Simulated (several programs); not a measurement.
# Na2S (Fm-3m) from semi-empirical methods to plane-wave DFT

Measured values to be reproduced:
- volume: 23.3 Å³ an atom (from the lattice constants; cubic lattice constant; a printed reference work on crystal structures of fluorite and antifluorite compounds)

Na2S (started from an entry of an open crystallographic database), relaxed with r2SCAN in the unnamed code, was computed with several methods. The symmetry is Fm-3m (No. 225, cubic); a = 6.511 Å in the conventional setting, 23.00 Å³ an atom. Around Na lie 4 S at 2.82 Å; around S lie 8 Na at 2.82 Å. Calculated for a static, non-magnetic cell.

```
Na S
1.0
     0.00000    3.25543    3.25543
     3.25543    0.00000    3.25543
     3.25543    3.25543    0.00000
Na S
2 1
Cartesian
  1.6277 1.6277 1.6277
  4.8831 4.8831 4.8831
  0.0000 0.0000 0.0000
```

Gaps and times are for a single point on this cell; volume and bulk modulus come from each method's own relaxation or energy curve at fixed shape. Times are rough, from shared hosts (Arm Neoverse V1; Arm Neoverse V2; NVIDIA H100 80GB HBM3). A dagger marks a closed or tiny gap in a crystal that DFT finds insulating: a failure of the method or a wrong SCF state. PM6 (MOPAC), PM7 (MOPAC), GFN1-xTB (tblite), GFN2-xTB (tblite) treat a cluster of cells at its zone centre, which samples few k points: where these miss a band edge, the gap comes out too large for that reason alone. Gaps from k meshes are read at a limited set of points (mesh, symmetry points, PBE's band edges), so each method's own least gap may be somewhat smaller. xTB and the PM methods were fitted mostly to molecules, and can miss a solid's gap by electronvolts. Minimal bases can be far off for gaps. Times of the plane-wave ladder aren't listed, since it ran on unlike processors and cards. GLLB-SC's gap includes the derivative discontinuity. G0W0 is at finite bands, cutoff and mesh. d marks a direct gap, i an indirect one (no mark: not told apart), a dash a value that wasn't computed or didn't pass its checks.

| method | kind | gap (eV) | own volume (Å³/atom) | bulk modulus (GPa) | atoms computed | processor time |
| --- | --- | --- | --- | --- | --- | --- |
| PBEsol | semilocal | – | 22.89 | – | 3 | – |
| light PBE (260 eV and a coarse mesh) | light plane-wave | 2.53 d | – | – | 3 | 0.68 s |
| LDA | semilocal | 2.29 d | 21.68 | – | 3 | – |
| PBE | semilocal | 2.53 d | 23.61 | 28 | 3 | – |
| G0W0@r2SCAN (180 eV screening cutoff) | many-body | 4.57 | – | – | 3 | – |
| GFN1-xTB (tblite) | tight binding | 0.00† | 23.53 | 22 | cluster | – |
| r2SCAN | semilocal | 3.09 d | 23.00 | 31 | 3 | – |
| PM7 (MOPAC) | semi-empirical | 8.98 | – | – | cluster | – |
| GFN2-xTB (tblite) | tight binding | 0.05† | – | – | cluster | – |
| G0W0@PBE (260 eV screening cutoff) | many-body | 4.24 | – | – | 3 | – |
| PM6 (MOPAC) | semi-empirical | 8.30 | – | – | cluster | – |
| PBE/SZV (CP2K) | small basis | 0.17 d | – | – | 3 | – |
| GLLB-SC (GPAW) | model potential | 5.68 | – | – | 3 | – |
| G0W0@PBE0 (180 eV screening cutoff) | many-body | 5.05 | – | – | 3 | – |
| G0W0@HSE06 (180 eV screening cutoff) | many-body | 4.81 | – | – | 3 | – |
| PBE/DZVP (CP2K) | small basis | 2.47 d | – | – | 3 | – |
| PBE/single zeta (GPAW) | small basis | 2.39 d | – | – | 3 | – |
| G0W0@LDA (140 eV screening cutoff) | many-body | 4.03 | – | – | 3 | – |
| HSE06 | hybrid | 3.53 d | 23.10 | – | 3 | – |
| Hartree-Fock | exact exchange | 9.62 d | – | – | 3 | – |
| DDH-PBE0 | hybrid | 4.45 d | – | – | 3 | – |
| PBE0 | hybrid | 4.20 d | – | – | 3 | – |
| r2SCAN0 | hybrid | 4.50 d | – | – | 3 | – |

Against HSE06 (3.53 eV) and with closed or daggered gaps left aside, the nearest gap at the points sampled is that of r2SCAN (-0.44 eV) and the farthest that of Hartree-Fock (+6.09 eV). HSE06 is only a yardstick of convenience, and nearness to it can be luck.

Volumes against r2SCAN's: PBEsol -0.5 %, LDA -5.7 %, PBE +2.7 %, GFN1-xTB (tblite) +2.3 %, HSE06 +0.4 %.

Comparison with experiment:
- Volume, measured 23.3 Å³ an atom: PBEsol -1.8 %, LDA -6.9 %, PBE +1.3 %, GFN1-xTB (tblite) +1.0 %, r2SCAN -1.3 %, HSE06 -0.9 %.
The calculations are for a static lattice; samples hold vibrations, temperature and, in optical gaps, excitons. A measured value is shown where most reports agree with it, and only for the quantities listed.
